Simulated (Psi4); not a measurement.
# CO2 (carbon dioxide) at CCSD/cc-pVTZ

What is the vertical singlet–triplet gap of CO2 (carbon dioxide) at CCSD/cc-pVTZ? Input form: a Python script.

The calculation is run with Psi4 1.11.

2 further runs of the same task are left out: 2 set aside as unsound or not needed.

**Experimental background.**

High-resolution infrared absorption of the gas in a long-path cell gives band centres for ¹²C¹⁶O₂ of 1932.477 ± 0.004 cm⁻¹ (3ν₂) and 2076.890 ± 0.003 cm⁻¹ (ν₁+ν₂), two levels mixed by Fermi resonance [2]. The second lies a few hundredths of a cm⁻¹ above the position calculated in the same paper from earlier constants [2], more than its quoted error but immaterial for electronic structure. In ¹³C¹⁶O₂ the ν₁+ν₂ band is at 2037.093 ± 0.006 cm⁻¹ [2]. Hot bands of ¹²C¹⁶O₂, which are differences between excited levels, lie at 2093.356 ± 0.004 and 2129.769 ± 0.005 cm⁻¹ [2].

Rotational constants of the excited ¹²C¹⁶O₂ levels, for the c and d components of the l-doublets, are 0.390723 and 0.391677 cm⁻¹ (3ν₂) and 0.390377 and 0.391311 cm⁻¹ (ν₁+ν₂) [2]. The c component of ν₁+ν₂ in ¹³C¹⁶O₂ has 0.39004 cm⁻¹ [2], almost unchanged because carbon sits at the centre of mass. None of these is an equilibrium constant.

Coherent Raman spectra taken in a laminar methane/air diffusion flame show the ν₁/2ν₂ Fermi dyad at 1285 and 1388 cm⁻¹, with hot-band peaks at 1265 and 1409 cm⁻¹ [13]. Neither main peak is a pure symmetric stretch; the harmonic frequency falls between them.

Reference works give a C=O length of 1.162 Å from spectroscopy [9], an average dipole polarizability of 2.911 × 10⁻²⁴ cm³ [11] and a proton affinity of 540.5 kJ/mol [12]. For the gas they give a formation enthalpy of −94.1 kcal/mol at 298 K [4], a standard entropy of 213.6 J/(mol K) [14] and a room-temperature Cv of 6.86 cal/(mol K) [5].

Oxygen K-edge energies come from photoion yield, calibrated on X-ray emission of helium-like nitrogen, and carry ±0.04 eV. The main resonance is a barely resolved blend, fitted with O 1s→π* at 535.334 eV and a component tentatively assigned to 3sσ at 535.582 eV [3]. Rydberg peaks follow at 538.487 eV (3pπu) and 539.595 eV (3dπg) [8]. Between them, 538.720 eV is a blend of 3pσu and 3pπu, while 538.908 and 539.197 eV are both assigned to 4sσg with 3pσu [3], so these three test single transitions less sharply.

Complexation energies converted from infrared enthalpies in liquid argon are −19.8 ± 0.8 kJ/mol with trimethylamine, averaged over ¹²CO₂ and ¹³CO₂ [10], and −16.6 ± 0.8 kJ/mol with dimethyl ether, quoted from earlier work [10].

Two-photon photoelectron spectra from an X-ray laser put the double core-hole ionisation potentials at 1173.2 ± 1.6 eV (both holes in one O 1s shell) and 848.6 ± 1.6 eV (one each in O 1s and C 1s) [6]. Electron coincidence measurements place the former 3.75 ± 0.4 eV below its counterpart in CO [7].

The most doubtful value is the change of ¹³C shielding caused by helium at room temperature, 2.47 ± 0.21 ppm mL/mol after subtraction of an estimated bulk susceptibility term [1]. It stands well above the calculation in the same paper [1], by more than the errors given for the two.

Sources

[1] "Weak intermolecular interactions in gas-phase NMR" (2011, arXiv:1107.5261)
[2] "Absorption Bands of Carbon Dioxide From 5.3 to 4.6 Microns" (1963, doi:10.6028/jres.067A.020)
[3] "A new benchmark of soft X-ray transition energies of Ne, CO2, and SF6: paving a pathway towards ppm accuracy" (2022, doi:10.1140/epjd/s10053-022-00355-0)
[4] a printed reference work, on thermochemistry and bonding of p-block element oxides
[5] a printed reference work, on kinetic theory and specific heats of gases
[6] "Experimental Verification of the Chemical Sensitivity of Two-Site Double Core-Hole States Formed by an X-ray FEL" (2012, arXiv:1205.0423)
[7] "Specific chemical bond relaxation unravelled by analysis of shake-up satellites in the oxygen single site double core hole spectrum of CO$_2$" (2021, arXiv:2105.13918)
[8] "A new benchmark of soft X-ray transition energies of Ne, CO$_2$, and SF$_6$: paving a pathway towards ppm accuracy" (2022, arXiv:2203.03725)
[9] a printed reference work, on spectroscopic constants of small gas molecules
[10] "A Combined Experimental/Quantum-Chemical Study of Tetrel, Pnictogen, and Chalcogen Bonds of Linear Triatomic Molecules" (2021, doi:10.3390/molecules26226767)
[11] a printed reference work, on average electric dipole polarizabilities of molecules
[12] a printed reference work, on gas-phase proton affinities of small molecules
[13] "The ro-vibrational $\nu_2$ mode spectrum of methane investigated by ultrabroadband coherent Raman spectroscopy" (2023, arXiv:2307.12740)
[14] a printed reference work, on thermochemical and physical properties of inorganic compounds

This is context; the session makes no direct comparison.

## (1) The molecule

The species is CO2 (3 atoms), meant as a singlet with charge 0. SMILES: `O=C=O`. Geometry: relaxed at PBE0-D4/def2-TZVP.

Bond lengths: O1–C2 1.157 Å, C2–O3 1.157 Å. Angles: O1–C2–O3 180.0°.

## (2) The energy at CCSD/cc-pVTZ

Contents of calc.py:

```python
import psi4

psi4.set_memory('1600 MB')
psi4.set_num_threads(1)
psi4.core.set_output_file('output.dat', False)

geom = psi4.geometry("""
0 1
O      0.371620    -1.091900     0.088230
C      0.000120     0.000050     0.000070
O     -0.371750     1.091850    -0.088290
units angstrom
symmetry c1
no_reorient
no_com
""")

psi4.set_options({
    'puream': True,
    'e_convergence': 1e-09,
    'd_convergence': 1e-08,
    'scf_type': 'pk',
    'num_frozen_docc': 3,
})

result, w = psi4.energy("ccsd/cc-pVTZ", return_wfn=True)
print(f'total energy {result:.8f} hartree = {result * 27.211386:.5f} eV')
for k, v in sorted(psi4.core.scalar_variables().items()):
    print(f'{k:45s} {v:18.10f}')
```

Run with:

```console
python calc.py
```

output.dat:

```text
[...]
  Running in c1 symmetry.
[...]
  Nuclear repulsion =   58.554711849314685
[...]
  Multiplicity = 1
[...]
  Nalpha       = 11
  Nbeta        = 11
[...]
    Number of basis functions: 90
[...]
   @RHF iter   1:  -187.62574099117040   -7.56515e-01   5.54084e-03 DIIS/ADIIS
[...]
   @RHF iter  10:  -187.70791167099790   -9.37916e-13   4.85735e-09 DIIS
[...]
    Orbital Energies [Eh]
    ---------------------
    Doubly Occupied:
       1A    -20.648291     2A    -20.648244     3A    -11.456152
       4A     -1.531236     5A     -1.478214     6A     -0.798175
       7A     -0.741872     8A     -0.715216     9A     -0.715216
      10A     -0.542654    11A     -0.542654
[...]
  @RHF Final Energy:  -187.70791167099790
   => Energetics <=
    Nuclear Repulsion Energy =             58.5547118493146854
    One-Electron Energy =                -372.8894014644959043
    Two-Electron Energy =                 126.6267779441833170
    Total Energy =                       -187.7079116709979019
[...]
 Multipole Moments:
 ------------------------------------------------------------------------------------
     Multipole            Electronic (a.u.)      Nuclear  (a.u.)        Total (a.u.)
 ------------------------------------------------------------------------------------
 L = 1.  Multiply by 2.5417464519 to convert [e a0] to [Debye]
 Dipole X            :          0.0008603           -0.0006047            0.0002556
 Dipole Y            :          0.0003097           -0.0001890            0.0001207
 Dipole Z            :          0.0002531           -0.0001134            0.0001397
 Magnitude           :                                                    0.0003153
[...]
      * MP2 total energy                      = -188.307737633938842
[...]
      * CCSD total energy                     = -188.298647259440116
```

On the terminal:

```text
total energy -188.29864726 hartree = -5123.86717 eV
CC D1 DIAGNOSTIC                                    0.0460746117
CC D2 DIAGNOSTIC                                    0.1498140330
CC NEW D1 DIAGNOSTIC                                0.0460746117
CC T1 DIAGNOSTIC                                    0.0178139937
CCSD CORRELATION ENERGY                            -0.5907355884
CCSD DOUBLES ENERGY                                -0.5907355884
CCSD ITERATIONS                                    15.0000000000
CCSD OPPOSITE-SPIN CORRELATION ENERGY              -0.4520543670
CCSD SAME-SPIN CORRELATION ENERGY                  -0.1386812214
CCSD SINGLES ENERGY                                 0.0000000000
CCSD TOTAL ENERGY                                -188.2986472594
CURRENT CORRELATION ENERGY                         -0.5907355884
CURRENT ENERGY                                   -188.2986472594
CURRENT REFERENCE ENERGY                         -187.7079116710
DD SOLVATION ENERGY                                 0.0000000000
HF KINETIC ENERGY                                 187.4290689144
HF POTENTIAL ENERGY                              -375.1369805854
HF TOTAL ENERGY                                  -187.7079116710
HF VIRIAL RATIO                                     2.0014877242
MP2 CORRELATION ENERGY                             -0.5998259629
MP2 DOUBLES ENERGY                                 -0.5998259629
MP2 OPPOSITE-SPIN CORRELATION ENERGY               -0.4388139244
MP2 SAME-SPIN CORRELATION ENERGY                   -0.1610120386
MP2 SINGLES ENERGY                                 -0.0000000000
MP2 TOTAL ENERGY                                 -188.3077376339
NUCLEAR REPULSION ENERGY                           58.5547118493
ONE-ELECTRON ENERGY                              -372.8894014645
PCM POLARIZATION ENERGY                             0.0000000000
PE ENERGY                                           0.0000000000
SCF ITERATION ENERGY                             -187.7079116710
SCF ITERATIONS                                     10.0000000000
SCF TOTAL ENERGY                                 -187.7079116710
TWO-ELECTRON ENERGY                               126.6267779442
```

Wall time 13 s (1 thread of Intel Xeon 6975P-C (Granite Rapids), shared host); peak memory 0.79 GiB.

## (3) The triplet at the same level

Contents of co2.py:

```python
import psi4

psi4.set_memory('1600 MB')
psi4.set_num_threads(1)
psi4.core.set_output_file('co2.out', False)

geom = psi4.geometry("""
0 3
O      0.371620    -1.091900     0.088230
C      0.000120     0.000050     0.000070
O     -0.371750     1.091850    -0.088290
symmetry c1
no_reorient
no_com
""")

psi4.set_options({
    'reference': 'uhf',
    'puream': True,
    'e_convergence': 1e-09,
    'd_convergence': 1e-08,
    'scf_type': 'pk',
    'num_frozen_docc': 3,
    'maxiter': 100,
})

e_tot = psi4.energy('ccsd/cc-pVTZ')
print('E =', round(e_tot, 9))
for k, v in sorted(psi4.core.scalar_variables().items()):
    print(f'{k:45s} {v:18.10f}')
```

Run with:

```console
python co2.py
```

co2.out:

```text
[...]
  Running in c1 symmetry.
[...]
  Nuclear repulsion =   58.554711849314685
[...]
  Multiplicity = 3
[...]
  Nalpha       = 12
  Nbeta        = 10
[...]
    Number of basis functions: 90
[...]
   @UHF iter   1:  -187.37276261295085   -5.03537e-01   3.52429e-03 DIIS/ADIIS
[...]
   @UHF iter  16:  -187.42998482194903   -5.57066e-11   8.32252e-09 DIIS
[...]
   @S^2 Observed:                2.019380469E+00
[...]
    Orbital Energies [Eh]
    ---------------------
    Alpha Occupied:
       1A    -20.693160     2A    -20.693131     3A    -11.325330
       4A     -1.570609     5A     -1.526085     6A     -0.846122
       7A     -0.831762     8A     -0.774703     9A     -0.725876
      10A     -0.724647    11A     -0.597162    12A     -0.230491
    Alpha Virtual:
      13A      0.165515    14A      0.215784    15A      0.333745
      16A      0.385259    17A      0.427016    18A      0.541819
      19A      0.659913    20A      0.678139    21A      0.701014
      22A      0.715426    23A      0.771332    24A      0.772391
      25A      0.894754    26A      0.932782    27A      1.182919
[...]
  @UHF Final Energy:  -187.42998482194903
   => Energetics <=
    Nuclear Repulsion Energy =             58.5547118493146854
    One-Electron Energy =                -372.6530432702620601
    Two-Electron Energy =                 126.6683465989983404
    Total Energy =                       -187.4299848219490343
  UHF NO Occupations:
  HONO-2 :   10  A 1.9950741
  HONO-1 :   11  A 1.0000000
[...]
 Multipole Moments:
 ------------------------------------------------------------------------------------
     Multipole            Electronic (a.u.)      Nuclear  (a.u.)        Total (a.u.)
 ------------------------------------------------------------------------------------
 L = 1.  Multiply by 2.5417464519 to convert [e a0] to [Debye]
 Dipole X            :         -0.0011927           -0.0006047           -0.0017974
 Dipole Y            :         -0.0005659           -0.0001890           -0.0007548
 Dipole Z            :         -0.0008606           -0.0001134           -0.0009740
 Magnitude           :                                                    0.0021793
[...]
      * MP2 total energy                      = -187.970967428041149
[...]
      * CCSD total energy                     = -187.989089312154960
```

The script printed:

```text
E = -187.989089312
CC D1 DIAGNOSTIC                                    0.0000000000
CC D2 DIAGNOSTIC                                    0.0000000000
CC NEW D1 DIAGNOSTIC                                0.0000000000
CC T1 DIAGNOSTIC                                    0.0344982812
CCSD CORRELATION ENERGY                            -0.5591044902
CCSD DOUBLES ENERGY                                -0.5591044902
CCSD ITERATIONS                                    21.0000000000
CCSD OPPOSITE-SPIN CORRELATION ENERGY              -0.4252065368
CCSD SAME-SPIN CORRELATION ENERGY                  -0.1338979534
CCSD SINGLES ENERGY                                -0.0000000000
CCSD TOTAL ENERGY                                -187.9890893122
CURRENT CORRELATION ENERGY                         -0.5591044902
CURRENT ENERGY                                   -187.9890893122
CURRENT REFERENCE ENERGY                         -187.4299848219
DD SOLVATION ENERGY                                 0.0000000000
HF KINETIC ENERGY                                 188.0865271893
HF POTENTIAL ENERGY                              -375.5165120112
HF TOTAL ENERGY                                  -187.4299848219
HF VIRIAL RATIO                                     1.9965093599
MP2 CORRELATION ENERGY                             -0.5409826061
MP2 DOUBLES ENERGY                                 -0.5409826061
MP2 OPPOSITE-SPIN CORRELATION ENERGY               -0.3960062363
MP2 SAME-SPIN CORRELATION ENERGY                   -0.1449763698
MP2 SINGLES ENERGY                                 -0.0000000000
MP2 TOTAL ENERGY                                 -187.9709674280
NUCLEAR REPULSION ENERGY                           58.5547118493
ONE-ELECTRON ENERGY                              -372.6530432703
PCM POLARIZATION ENERGY                             0.0000000000
PE ENERGY                                           0.0000000000
SCF ITERATION ENERGY                             -187.4299848219
SCF ITERATIONS                                     16.0000000000
SCF TOTAL ENERGY                                 -187.4299848219
TWO-ELECTRON ENERGY                               126.6683465990
```

Run time: 40 s. Hardware: 1 thread of Intel Xeon 6975P-C (Granite Rapids), shared host; peak memory 0.84 GiB.

## (4) Results

Level: CCSD/cc-pVTZ, 3 core orbitals frozen.

```
                                                           quantity          value
                                              singlet: total energy  -188.29865 Eh
                       singlet: HOMO energy (Hartree–Fock orbitals)      -14.77 eV
                       singlet: LUMO energy (Hartree–Fock orbitals)        4.78 eV
                     singlet: HOMO–LUMO gap (Hartree–Fock orbitals)       19.55 eV
               singlet: correlation energy (3 core orbitals frozen)     -590.7 mEh
                                             singlet: T1 diagnostic          0.018
                                              triplet: total energy  -187.98909 Eh
triplet: HOMO energy (Hartree–Fock orbitals) (highest over α and β)       -6.27 eV
 triplet: LUMO energy (Hartree–Fock orbitals) (lowest over α and β)       -1.03 eV
               triplet: correlation energy (3 core orbitals frozen)     -559.1 mEh
                         triplet: ⟨S²⟩ of the reference determinant          2.019
                                             triplet: T1 diagnostic          0.034
                   vertical energy of the triplet above the singlet       8.424 eV
```

At this shape the triplet lies 8.42 eV (194 kcal/mol) above the singlet.
